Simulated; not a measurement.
**Hydrogen iodide (HI): a ladder of functionals and wavefunction methods**

Aim: compute hydrogen iodide (HI) with functionals from several rungs and with coupled cluster. The yardstick is the atomisation energy at the CCSD(T) limit.

Program: an electronic-structure code, Gaussian basis. Level of theory: functionals in def2-TZVPP, the program's frozen cores in correlated methods. These are calculated values, not measurements.

Plan: LDA (SPW92), PBE-D4, revPBE-D4, BLYP-D4, r2SCAN-D4, B97M-V, PBE0-D4, B3LYP-D4, r2SCANh-D4, r2SCAN0-D4, HSE06-D4, BHLYP-D4, CAM-B3LYP-D4, LC-ωPBE, ωB97X-V, ωB97M-V, B2PLYP, PBE-QIDH; CCSD(T)/def2-SVP; CCSD(T)/def2-TZVPP; CCSD(T)/def2-QZVPP; extrapolation to the limit; RPA on PBE.

### 1 Structure used throughout

The geometry comes from an earlier relaxation with PBE0-D4 in a triple-zeta def2 set; it is a stationary point. I takes the def2 core potential; no spin-orbit term is included.

SMILES `I`, 2 atoms, charge 0, spin multiplicity 1.

Atoms are counted from 1 here; the program's logs count them from 0.

Bond lengths: I1–H2 1.610 Å.

### 2 LDA

This LDA is Slater exchange with PW92 correlation.

in.yaml reads:

```yaml
crystal:
  periodic: [false, false, false]
  atoms:
    - {symbol: I, position_ang: [-0.683884, 0.245795, -0.346161]}
    - {symbol: H, position_ang: [0.683884, -0.245795, 0.346161]}
basis:
  gaussian: {orbitals: def2-TZVPP}
hamiltonian: {xc: lda}
output: {orbitals: {seedname: orbitals}}
```

After this run come: PBE-D4 (GGA); revPBE-D4 (GGA); BLYP-D4 (GGA); r2SCAN-D4 (meta-GGA); B97M-V (meta-GGA); PBE0-D4 (hybrid); B3LYP-D4 (hybrid); r2SCANh-D4 (hybrid); r2SCAN0-D4 (hybrid); HSE06-D4 (hybrid); BHLYP-D4 (hybrid); CAM-B3LYP-D4 (range-separated); LC-ωPBE-D4 (range-separated); ωB97X-V (range-separated); ωB97M-V (range-separated); B2PLYP (double hybrid); PBE-QIDH (double hybrid); CCSD(T) in def2-SVP; CCSD(T) in def2-TZVPP; CCSD(T) in def2-QZVPP; RPA on PBE orbitals.

Before running them: what should the planned runs give, taken together? Wanted: atomisation energy, CCSD(T)/CBS; farthest beyond LDA; mean size of error, GGA; mean size of error, meta-GGA; mean size of error, hybrid; mean size of error, range-separated; mean size of error, double hybrid; gap, smallest and largest; T1 diagnostic.

As calculated:

| quantity | value |
| --- | --- |
| atomisation energy, CCSD(T)/CBS | 3.550 eV |
| functionals within 0.036 eV (1.0 %) | none; nearest PBE-D4 (-0.103 eV) |
| farthest beyond LDA | LC-ωPBE (-0.276 eV) |
| mean size of error, GGA | 0.139 eV |
| mean size of error, meta-GGA | 0.125 eV |
| mean size of error, hybrid | 0.174 eV |
| mean size of error, range-separated | 0.184 eV |
| mean size of error, double hybrid | 0.162 eV |
| gap, smallest and largest | 4.96 eV (BLYP-D4), 12.10 eV (LC-ωPBE) |
| T1 diagnostic | 0.0070 |
| triples share of the correlation energy | 1.9 % |

In words: LDA overbinds by 0.429 eV (12 %). PBE-D4 misses by -0.103 eV. Double hybrids carry the basis error of their MP2 part in triple zeta, and no dispersion term here, so their miss is partly the set-up's. Taken by rung, meta-GGA functionals do best (0.125 eV on average) and range-separated ones worst beyond LDA (0.184 eV). The gap between the best rungs is small, so their order is not settled. The reference freezes the cores and leaves out spin-orbit coupling and excitations past (T), and its outer-core shells are covered unevenly, so misses under about 0.036 eV can't be ranked. All levels share the lack of spin-orbit coupling, which lowers the free heavy atoms and so the true binding. Hartree-Fock recovers 65 % of the binding; the rest is correlation. CCSD(T) in def2-SVP is off by -0.356 eV, which most functionals beat. Orbital gaps span 5.0 to 12.1 eV; exact exchange widens them. Against the measured enthalpy of formation, CCSD(T)/CBS is off by -0.352 eV and PBE-D4 by -0.248 eV. Left out at every level are anharmonicity, which would lower the calculated values a little, and the spin-orbit lowering of the I atoms, which would raise them by several kJ/mol an atom or more for Cl, Br and I; core-valence correlation, missing in the reference, would lower it. Correlated methods include outer-core shells of I, which these sets cover unevenly.

**Sources of the measured values.**

Hydrogen iodide is a heteronuclear diatomic molecule, described here as a gas by values taken from reference works.

The equilibrium H–I distance from microwave spectroscopy is $1.6090$ Å [9]. Other compilations give $1.608$ Å for the vapour [8] and $1.61$ Å, the latter resting mainly on molecular spectroscopy [7].

Infrared spectroscopy of the vapour places the H–I stretch at $2230\ \mathrm{cm^{-1}}$ [8]. The harmonic stretching constant, from a compilation of 1950, is $2309.53\ \mathrm{cm^{-1}}$ [15]. These are different quantities: anharmonicity puts the observed transition about $80\ \mathrm{cm^{-1}}$ below the harmonic constant, and it is the latter that corresponds to a frequency obtained from the curvature of the potential at its minimum.

For dissociation into gaseous hydrogen and iodine atoms at $298$ K, compiled thermochemical data give $71.3\ \mathrm{kcal\,mol^{-1}}$ [1]. A bond enthalpy at the same temperature, compiled from spectroscopic or mass-spectrometric work, is $71.4 \pm 0.2\ \mathrm{kcal\,mol^{-1}}$ [2], and a further tabulated bond energy is $70.5\ \mathrm{kcal\,mol^{-1}}$ [3]. Relative to a static well depth computed without spin–orbit coupling, the dissociation enthalpy at $298$ K is lowered by roughly $7\ \mathrm{kcal\,mol^{-1}}$ through the spin–orbit stabilisation of the free iodine atom and by roughly $3\ \mathrm{kcal\,mol^{-1}}$ through zero-point motion, while thermal terms raise it by roughly $1\ \mathrm{kcal\,mol^{-1}}$.

The enthalpy of formation of the gas from the elements, with solid iodine as the reference state, is positive. Values at $298$ K are $25.94\ \mathrm{kJ\,mol^{-1}}$ [4] and $25.9\ \mathrm{kJ\,mol^{-1}}$ [5]; another compilation gives a standard value of $26.50 \pm 0.1\ \mathrm{kJ\,mol^{-1}}$ [6]. The difference of about $0.6\ \mathrm{kJ\,mol^{-1}}$ exceeds the uncertainty quoted with the last figure, which is the one to prefer; the two lower values are outdated.

The electric dipole moment is small, with listed magnitudes of $0.45$ D [10] and $0.44$ D [12]. A value in SI units, $1.47 \times 10^{-30}\ \mathrm{C\,m}$ [11], also corresponds to $0.44$ D.

The mean polarisability, expressed as a volume, is $5.45$ Å$^3$ in one compilation [11] and $5.40$ Å$^3$ in an older one [13]. Molar refraction gives $5.12$ Å$^3$ [14], an older value that is somewhat low.

In the deuterated molecule DI, the nuclear quadrupole coupling of $^{127}\mathrm{I}$ has an absolute value of $1823$ MHz [16].

Sources

[1] a printed reference work, on bond dissociation energies of gaseous molecules
[2] a printed reference work, on ionic radii and diatomic bond strengths tables
[3] a printed reference work, on bond properties of heteronuclear diatomic molecules
[4] a printed reference work, on standard thermodynamic data of elements and compounds
[5] a printed reference work, on standard enthalpies of formation of common compounds
[6] a printed reference work, on standard thermodynamic data of inorganic substances
[7] a printed reference work, on bond energies and bond lengths of simple molecules
[8] a printed reference work, on XH stretching frequencies of simple hydrides
[9] a printed reference work, on bond lengths and angles of gas-phase inorganic molecules
[10] a printed reference work, on molecular shape, bond polarity and dipole moments
[11] a printed reference work, on molecular dipole moments, polarizabilities and electron affinities
[12] a printed reference work, on bond lengths and dipole moments of small molecules
[13] a printed reference work, on heats of formation and intermolecular forces of molecules
[14] a printed reference work, on dipole moments and polarizabilities of small molecules
[15] a printed reference work, on vibrational spectra and constants of diatomic molecules
[16] a printed reference work, on nuclear quadrupole coupling in diatomic halides

Active Thermochemical Tables 1.112 reports, for the gas of HI at 298.15 K: enthalpy of formation 26.47 ± 0.036 kJ/mol.

Timing: 22 of the runs behind this (inputs of 2 atoms) needed 0.25 to 3.6 s of wall time each (median 0.62 s), on 2 threads (processor not recorded). For example: BLYP-D4/def2-TZVPP single point, 0.3 s; CCSD(T)/def2-SVP single point, 0.35 s; CAM-B3LYP-D4/def2-TZVPP single point, 0.45 s; r2SCANh-D4/def2-TZVPP single point, 0.65 s; wB97X-V/def2-TZVPP single point, 0.9 s; PBE0-D4/def2-TZVP vibrational analysis, 3.6 s. This isn't a like-for-like benchmark. The program was a development build.
